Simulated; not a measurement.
**CH₆Si: geometry at several levels**

The task, for CH₆Si: geometry at several levels.

Computed with an electronic-structure code (the levels named in each step, unless a step's input says otherwise).

**The experiment to reproduce.**

Methylsilane is a symmetric rotor whose threefold axis runs along the C–Si bond. A compilation of rotational spectroscopy gives the rotational constant B, perpendicular to that axis, as 10968.96 MHz [5]. The compiled C–Si bond length is 1.867 Å [4], and the compiled electric dipole moment of the gas-phase molecule is 0.735 D [1].

The gas-phase heat of formation from the elements is listed as −8.0 kcal/mol, a compiled experimental value [3]. For breaking one Si–H bond to give CH₃SiH₂ and H, a reference work lists an enthalpy of 374.9 kJ/mol at 298 K [6]; this is an older value, and later work puts it higher. Zero-point energy, only partly offset by thermal terms, places this enthalpy roughly 20 kJ/mol below the static bond energy.

Fragmentation on ionization was studied in the gas phase by electron impact with the retarding potential difference method. The compiled appearance energies are 11.45 ± 0.05 eV for CH₄Si⁺, formed with loss of H₂, 11.80 ± 0.05 eV for CH₅Si⁺, formed with loss of H, and 14.05 ± 0.05 eV for CH₃Si⁺, formed with loss of H₂ and H [2]. Among these three channels, loss of H₂ thus opens first, 0.35 eV below loss of a hydrogen atom. These energies are onsets of ion formation, not adiabatic reaction energies.

Sources

[1] a printed reference work, on gas-phase electric dipole moments of small molecules
[2] a printed reference work, on ionization and appearance potentials of silicon compounds
[3] a printed reference work, on calculated and experimental heats of formation of molecules
[4] a printed reference work, on pi bonding and geometry of small molecules
[5] a printed reference work, on rotational energy levels of symmetric rotor molecules
[6] a printed reference work, on bond dissociation energies of polyatomic molecules

Compared below:

NIST CCCBDB Release 22 (SRD 101), experimental dipoles reports, for the gas of CH6Si: dipole moment 0.735 D.

How close the calculation comes is told below.

### Step 1. Starting point

Bond lengths: C1–Si2 1.896 Å, C1–H3 1.087 Å, C1–H4 1.086 Å, C1–H5 1.087 Å, Si2–H6 1.465 Å, Si2–H7 1.465 Å, Si2–H8 1.465 Å. Angles: C1–Si2–H6 109.5°, C1–Si2–H7 109.5°, C1–Si2–H8 109.5°, H6–Si2–H7 109.4°, H6–Si2–H8 109.4°, H7–Si2–H8 109.4°, Si2–C1–H3 111.3°, Si2–C1–H4 111.4°, Si2–C1–H5 111.3°, H3–C1–H4 107.6°, H3–C1–H5 107.6°, H4–C1–H5 107.6°.

As a file:

```xyz
8

C    -1.2749   -0.1531    0.0192
Si    0.6070    0.0728   -0.0091
H    -1.7427    0.5221    0.7315
H    -1.5478   -1.1659    0.2998
H    -1.7107    0.0457   -0.9571
H     0.9297    1.4457   -0.4047
H     1.1981   -0.8622   -0.9692
H     1.1517   -0.1902    1.3250
```

### Step 2. A rough first relaxation, PBE-D4/def2-SVP

This run stands in another session on the same molecule. It ended at:

```xyz
8

C    -1.2892   -0.1543    0.0192
Si    0.5879    0.0706   -0.0088
H    -1.7590    0.5408    0.7439
H    -1.5582   -1.1893    0.3115
H    -1.7253    0.0450   -0.9805
H     0.9514    1.4763   -0.4093
H     1.2247   -0.8768   -0.9916
H     1.1781   -0.1974    1.3509
```

### Step 3. Relaxation, PBE0-D4/def2-TZVPP

This run stands in another session on the same molecule. It ended at:

```xyz
8

C    -1.2787   -0.1530    0.0190
Si    0.5782    0.0694   -0.0086
H    -1.7412    0.5322    0.7318
H    -1.5434   -1.1717    0.3079
H    -1.7077    0.0421   -0.9655
H     0.9365    1.4584   -0.4035
H     1.2063   -0.8661   -0.9802
H     1.1605   -0.1962    1.3345
```

### Step 4. Relaxation, CCSD(T)/cc-pV(T+d)Z

Contents of input.yaml:

```yaml
crystal:
  periodic: [false, false, false]
  atoms:
    - { symbol: C, position_ang: [-1.27873304, -0.15300618, 0.01899678] }
    - { symbol: Si, position_ang: [0.57818396, 0.06939247, -0.00861641] }
    - { symbol: H, position_ang: [-1.74116555, 0.53215084, 0.73177813] }
    - { symbol: H, position_ang: [-1.54338241, -1.17174493, 0.30791402] }
    - { symbol: H, position_ang: [-1.70771454, 0.04210618, -0.96550678] }
    - { symbol: H, position_ang: [0.93646918, 1.45836718, -0.40352073] }
    - { symbol: H, position_ang: [1.20628751, -0.86611069, -0.98015641] }
    - { symbol: H, position_ang: [1.16047489, -0.19620489, 1.33450139] }
basis:
  gaussian: { orbitals: "cc-pV(T+d)Z.json" }
correlation:
  method: ccsd_t
relax:
  f_tol: 0.002
  max_steps: 40
```

The run is started by

```
> dft run input.yaml --threads 4 --pin off --max-ram 10240MiB --backend cpu --events-out ev --progress --plain --runs-dir out
```

The program printed:

```text
Warning: RAYON_NUM_THREADS=4 ignored (pool sized by the plan → 4); use --threads N
The last accepted step is kept in <dir> (removed where the run ends without a failure and the disk answers)
Engine: dft, x86_64-unknown-linux-gnu
Functional definition: HF
  exchange = exact_x
  correlation = 0
1000 factors; integrals over basis functions are off by at most 2.7e-4 eV
mean field evaluation 1: about -8986.9320 eV, gradient 2.4e1 eV
mean field evaluation 2: about -8986.9321 eV, gradient 2.4e1 eV
mean field evaluation 4: about -8988.5929 eV, gradient 2.4e0 eV
mean field evaluation 8: about -8988.6182 eV, gradient 1.1e-5 eV
mean field evaluation 16: about -8988.6182 eV, gradient 4.2e-2 eV
mean field -8988.61824130 eV, -330.3256276637 hartree, gradient 2.8e-6 eV, S^2 0.000000; 1 other end points of the search recorded, 0 dependent functions left out
6 core orbitals not correlated: weight in the atoms' cores, before any rotation towards them, 1.000 or more for the frozen orbitals, at most 0.000 for the correlated occupied ones
reference -8988.61824130 eV, -330.3256276637 hartree; 7, 7 occupied and 140, 140 virtual orbitals, 1000 factors
second order -8.65693734 eV of doubles, -0.00000000 eV of singles
cycle   1  -9.40555396 eV  change   -7.5e-1 eV  update   6.4e-2
cycle   2  -9.70097577 eV  change   -3.0e-1 eV  update   2.0e-2
cycle   3  -9.72364170 eV  change   -2.3e-2 eV  update   5.8e-3
cycle   4  -9.72193580 eV  change    1.7e-3 eV  update   1.8e-3
cycle   5  -9.72160662 eV  change    3.3e-4 eV  update   4.8e-4
cycle   6  -9.72154470 eV  change    6.2e-5 eV  update   1.4e-4
cycle   7  -9.72155354 eV  change   -8.8e-6 eV  update   3.9e-5
cycle   8  -9.72155832 eV  change   -4.8e-6 eV  update   1.1e-5
perturbative correction -0.30823700 eV, -0.0113275007 hartree
the calculation of the forces begins
relax step   1: F+E_penalty+E_count = -8998.64803662 eV  Δ(F+E_penalty+E_count) = +0.000e0 eV  max|allowed force component| = 2.614e-1 eV/Å  Δτ_max = 0.0000 Å  (49 SCF iters, accepted)
these checks for a lower state are left out or cut short: starts, cluster_reference, orbital_swaps, neighbouring_geometries, increment
1000 factors; integrals over basis functions are off by at most 2.7e-4 eV
mean field evaluation 32: about -8988.6199 eV, gradient 6.5e-7 eV
mean field -8988.61990324 eV, -330.3256887388 hartree, gradient 6.8e-7 eV, S^2 0.000000; 0 other end points of the search recorded, 0 dependent functions left out
6 core orbitals not correlated: weight in the atoms' cores, before any rotation towards them, 1.000 or more for the frozen orbitals, at most 0.000 for the correlated occupied ones
reference -8988.61990324 eV, -330.3256887388 hartree; 7, 7 occupied and 140, 140 virtual orbitals, 1000 factors
second order -8.65680113 eV of doubles, -0.00000000 eV of singles
cycle   1  -9.40527605 eV  change   -7.5e-1 eV  update   6.4e-2
cycle   2  -9.70042347 eV  change   -3.0e-1 eV  update   2.0e-2
cycle   3  -9.72314882 eV  change   -2.3e-2 eV  update   5.8e-3
cycle   4  -9.72145600 eV  change    1.7e-3 eV  update   1.8e-3
cycle   5  -9.72112667 eV  change    3.3e-4 eV  update   4.8e-4
cycle   6  -9.72106485 eV  change    6.2e-5 eV  update   1.4e-4
cycle   7  -9.72107406 eV  change   -9.2e-6 eV  update   3.9e-5
cycle   8  -9.72107870 eV  change   -4.6e-6 eV  update   1.1e-5
cycle   9  -9.72107523 eV  change    3.5e-6 eV  update   3.1e-6
perturbative correction -0.30821797 eV, -0.0113268015 hartree
the calculation of the forces begins
relax step   2: F+E_penalty+E_count = -8998.64919645 eV  Δ(F+E_penalty+E_count) = -1.160e-3 eV  max|allowed force component| = 1.025e-1 eV/Å  Δτ_max = 0.0039 Å  (31 SCF iters, accepted)
these checks for a lower state are left out or cut short: starts, cluster_reference, orbital_swaps, neighbouring_geometries, increment
1000 factors; integrals over basis functions are off by at most 2.7e-4 eV
mean field -8988.62016848 eV, -330.3256984860 hartree, gradient 6.9e-7 eV, S^2 0.000000; 0 other end points of the search recorded, 0 dependent functions left out
6 core orbitals not correlated: weight in the atoms' cores, before any rotation towards them, 1.000 or more for the frozen orbitals, at most 0.000 for the correlated occupied ones
reference -8988.62016848 eV, -330.3256984860 hartree; 7, 7 occupied and 140, 140 virtual orbitals, 1000 factors
second order -8.65663504 eV of doubles, -0.00000000 eV of singles
cycle   1  -9.40508256 eV  change   -7.5e-1 eV  update   6.4e-2
cycle   2  -9.70020554 eV  change   -3.0e-1 eV  update   2.0e-2
cycle   3  -9.72299041 eV  change   -2.3e-2 eV  update   5.8e-3
cycle   4  -9.72130835 eV  change    1.7e-3 eV  update   1.8e-3
cycle   5  -9.72097885 eV  change    3.3e-4 eV  update   4.8e-4
cycle   6  -9.72091711 eV  change    6.2e-5 eV  update   1.4e-4
cycle   7  -9.72092643 eV  change   -9.3e-6 eV  update   3.9e-5
cycle   8  -9.72093099 eV  change   -4.6e-6 eV  update   1.1e-5
perturbative correction -0.30830304 eV, -0.0113299278 hartree
the calculation of the forces begins
relax step   3: F+E_penalty+E_count = -8998.64940251 eV  Δ(F+E_penalty+E_count) = -2.061e-4 eV  max|allowed force component| = 8.932e-3 eV/Å  Δτ_max = 0.0026 Å  (31 SCF iters, accepted)
these checks for a lower state are left out or cut short: starts, cluster_reference, orbital_swaps, neighbouring_geometries, increment
1000 factors; integrals over basis functions are off by at most 2.7e-4 eV
mean field -8988.62018664 eV, -330.3256991533 hartree, gradient 2.5e-6 eV, S^2 0.000000; 0 other end points of the search recorded, 0 dependent functions left out
6 core orbitals not correlated: weight in the atoms' cores, before any rotation towards them, 1.000 or more for the frozen orbitals, at most 0.000 for the correlated occupied ones
reference -8988.62018664 eV, -330.3256991533 hartree; 7, 7 occupied and 140, 140 virtual orbitals, 1000 factors
second order -8.65662798 eV of doubles, -0.00000000 eV of singles
cycle   1  -9.40507173 eV  change   -7.5e-1 eV  update   6.4e-2
cycle   2  -9.70018852 eV  change   -3.0e-1 eV  update   2.0e-2
cycle   3  -9.72297191 eV  change   -2.3e-2 eV  update   5.8e-3
cycle   4  -9.72129004 eV  change    1.7e-3 eV  update   1.8e-3
cycle   5  -9.72096062 eV  change    3.3e-4 eV  update   4.8e-4
cycle   6  -9.72089868 eV  change    6.2e-5 eV  update   1.4e-4
cycle   7  -9.72090799 eV  change   -9.3e-6 eV  update   3.9e-5
cycle   8  -9.72091261 eV  change   -4.6e-6 eV  update   1.1e-5
perturbative correction -0.30830481 eV, -0.0113299928 hartree
the calculation of the forces begins
relax step   4: F+E_penalty+E_count = -8998.64940405 eV  Δ(F+E_penalty+E_count) = -1.544e-6 eV  max|allowed force component| = 2.649e-3 eV/Å  Δτ_max = 0.0002 Å  (19 SCF iters, accepted)
these checks for a lower state are left out or cut short: starts, cluster_reference, orbital_swaps, neighbouring_geometries, increment
1000 factors; integrals over basis functions are off by at most 2.7e-4 eV
mean field -8988.62020920 eV, -330.3256999824 hartree, gradient 2.0e-6 eV, S^2 0.000000; 0 other end points of the search recorded, 0 dependent functions left out
6 core orbitals not correlated: weight in the atoms' cores, before any rotation towards them, 1.000 or more for the frozen orbitals, at most 0.000 for the correlated occupied ones
reference -8988.62020920 eV, -330.3256999824 hartree; 7, 7 occupied and 140, 140 virtual orbitals, 1000 factors
second order -8.65661108 eV of doubles, -0.00000000 eV of singles
cycle   1  -9.40505816 eV  change   -7.5e-1 eV  update   6.4e-2
cycle   2  -9.70017051 eV  change   -3.0e-1 eV  update   2.0e-2
cycle   3  -9.72295177 eV  change   -2.3e-2 eV  update   5.8e-3
cycle   4  -9.72126965 eV  change    1.7e-3 eV  update   1.8e-3
cycle   5  -9.72094039 eV  change    3.3e-4 eV  update   4.8e-4
cycle   6  -9.72087835 eV  change    6.2e-5 eV  update   1.4e-4
cycle   7  -9.72088781 eV  change   -9.5e-6 eV  update   3.9e-5
cycle   8  -9.72089257 eV  change   -4.8e-6 eV  update   1.1e-5
perturbative correction -0.30830268 eV, -0.0113299147 hartree
the calculation of the forces begins
relax step   5: F+E_penalty+E_count = -8998.64940445 eV  Δ(F+E_penalty+E_count) = -4.004e-7 eV  max|allowed force component| = 5.337e-4 eV/Å  Δτ_max = 0.0001 Å  (20 SCF iters, accepted)
1000 factors; integrals over basis functions are off by at most 2.7e-4 eV
mean field evaluation 64: about -8988.6202 eV, gradient 4.3e-2 eV
mean field -8988.62020920 eV, -330.3256999824 hartree, gradient 2.0e-6 eV, S^2 0.000000; 2 other end points of the search recorded, 0 dependent functions left out
6 core orbitals not correlated: weight in the atoms' cores, before any rotation towards them, 1.000 or more for the frozen orbitals, at most 0.000 for the correlated occupied ones
reference -8988.62020920 eV, -330.3256999824 hartree; 7, 7 occupied and 140, 140 virtual orbitals, 1000 factors
second order -8.65661108 eV of doubles, -0.00000000 eV of singles
cycle   1  -9.40505818 eV  change   -7.5e-1 eV  update   6.4e-2
cycle   2  -9.70017051 eV  change   -3.0e-1 eV  update   2.0e-2
cycle   3  -9.72295180 eV  change   -2.3e-2 eV  update   5.8e-3
cycle   4  -9.72126959 eV  change    1.7e-3 eV  update   1.8e-3
cycle   5  -9.72094037 eV  change    3.3e-4 eV  update   4.8e-4
cycle   6  -9.72087838 eV  change    6.2e-5 eV  update   1.4e-4
cycle   7  -9.72088783 eV  change   -9.4e-6 eV  update   3.9e-5
cycle   8  -9.72089261 eV  change   -4.8e-6 eV  update   1.1e-5
perturbative correction -0.30830269 eV, -0.0113299148 hartree
the calculation of the forces begins
Total energy: -8998.64940450 eV, -330.6942661116 hartree
Atom 0 at    -1.281184    -0.153302     0.019034 Å, force     0.000534     0.000057    -0.000005 eV/Å
Atom 1 at     0.584491     0.070147    -0.008710 Å, force     0.000157     0.000031    -0.000008 eV/Å
Atom 2 at    -1.744171     0.532298     0.731814 Å, force    -0.000165     0.000300     0.000290 eV/Å
Atom 3 at    -1.546304    -1.172340     0.308397 Å, force    -0.000089    -0.000423     0.000133 eV/Å
Atom 4 at    -1.710635     0.041496    -0.965895 Å, force    -0.000147     0.000074    -0.000417 eV/Å
Atom 5 at     0.938532     1.455339    -0.402336 Å, force    -0.000104     0.000076    -0.000015 eV/Å
Atom 6 at     1.207668    -0.863251    -0.977969 Å, force    -0.000092    -0.000071    -0.000065 eV/Å
Atom 7 at     1.162022    -0.195436     1.331054 Å, force    -0.000094    -0.000043     0.000085 eV/Å
Dipole moment:    -0.151363    -0.018129     0.002251 e Å
```

Wall time 2.6 min (4 threads of AMD EPYC 7B13 (Zen 3), shared host); peak memory 2 GiB.

Relaxation path:

| step | E - E(step 1) (eV) | largest force component (eV/Å) |
| --- | --- | --- |
| 1 | 0.0000 | 0.2614 |
| 2 | -0.0012 | 0.1025 |
| 3 | -0.0014 | 0.0089 |
| 4 | -0.0014 | 0.0026 |
| 5 | -0.0014 | 0.0005 |

Step 1 is the start.

Before: Bond lengths: C1–Si2 1.870 Å, C1–H3 1.091 Å, C1–H4 1.091 Å, C1–H5 1.091 Å, Si2–H6 1.488 Å, Si2–H7 1.488 Å, Si2–H8 1.488 Å. Angles: C1–Si2–H6 110.7°, C1–Si2–H7 110.7°, C1–Si2–H8 110.7°, H6–Si2–H7 108.2°, H6–Si2–H8 108.2°, H7–Si2–H8 108.2°, Si2–C1–H3 110.8°, Si2–C1–H4 110.8°, Si2–C1–H5 110.8°, H3–C1–H4 108.1°, H3–C1–H5 108.1°, H4–C1–H5 108.1°.

After: Bond lengths: C1–Si2 1.879 Å, C1–H3 1.092 Å, C1–H4 1.092 Å, C1–H5 1.092 Å, Si2–H6 1.483 Å, Si2–H7 1.483 Å, Si2–H8 1.483 Å. Angles: C1–Si2–H6 110.6°, C1–Si2–H7 110.6°, C1–Si2–H8 110.6°, H6–Si2–H7 108.3°, H6–Si2–H8 108.3°, H7–Si2–H8 108.3°, Si2–C1–H3 110.8°, Si2–C1–H4 110.8°, Si2–C1–H5 110.8°, H3–C1–H4 108.1°, H3–C1–H5 108.1°, H4–C1–H5 108.1°.

### Step 5. The levels compared

```csv
level,C1–Si2 (Å),rotational constants (MHz),dipole (D),CPU time
PBE0-D4/def2-TZVPP,1.8704,"56151, 10964, 10964",0.83,18 s
CCSD(T)/cc-pV(T+d)Z,1.8792,"56319, 10889, 10889",0.73,9.9 min
```

Constants are for the commonest isotopes at the equilibrium geometry; times are CPU times of the relaxations.

### Step 6. Outcome

```
                     quantity    value
C1–Si2 at CCSD(T)/cc-pV(T+d)Z  1.879 Å
```

In words: The C–Si distance spreads over 0.009 Å, from PBE0-D4/def2-TZVPP (shortest) to CCSD(T)/cc-pV(T+d)Z. Against the measured dipole moment of CH6Si, 0.735 D (NIST CCCBDB Release 22 (SRD 101), experimental dipoles), the calculated 0.73 D is off by -0.4 %. That is CCSD(T)/cc-pV(T+d)Z.
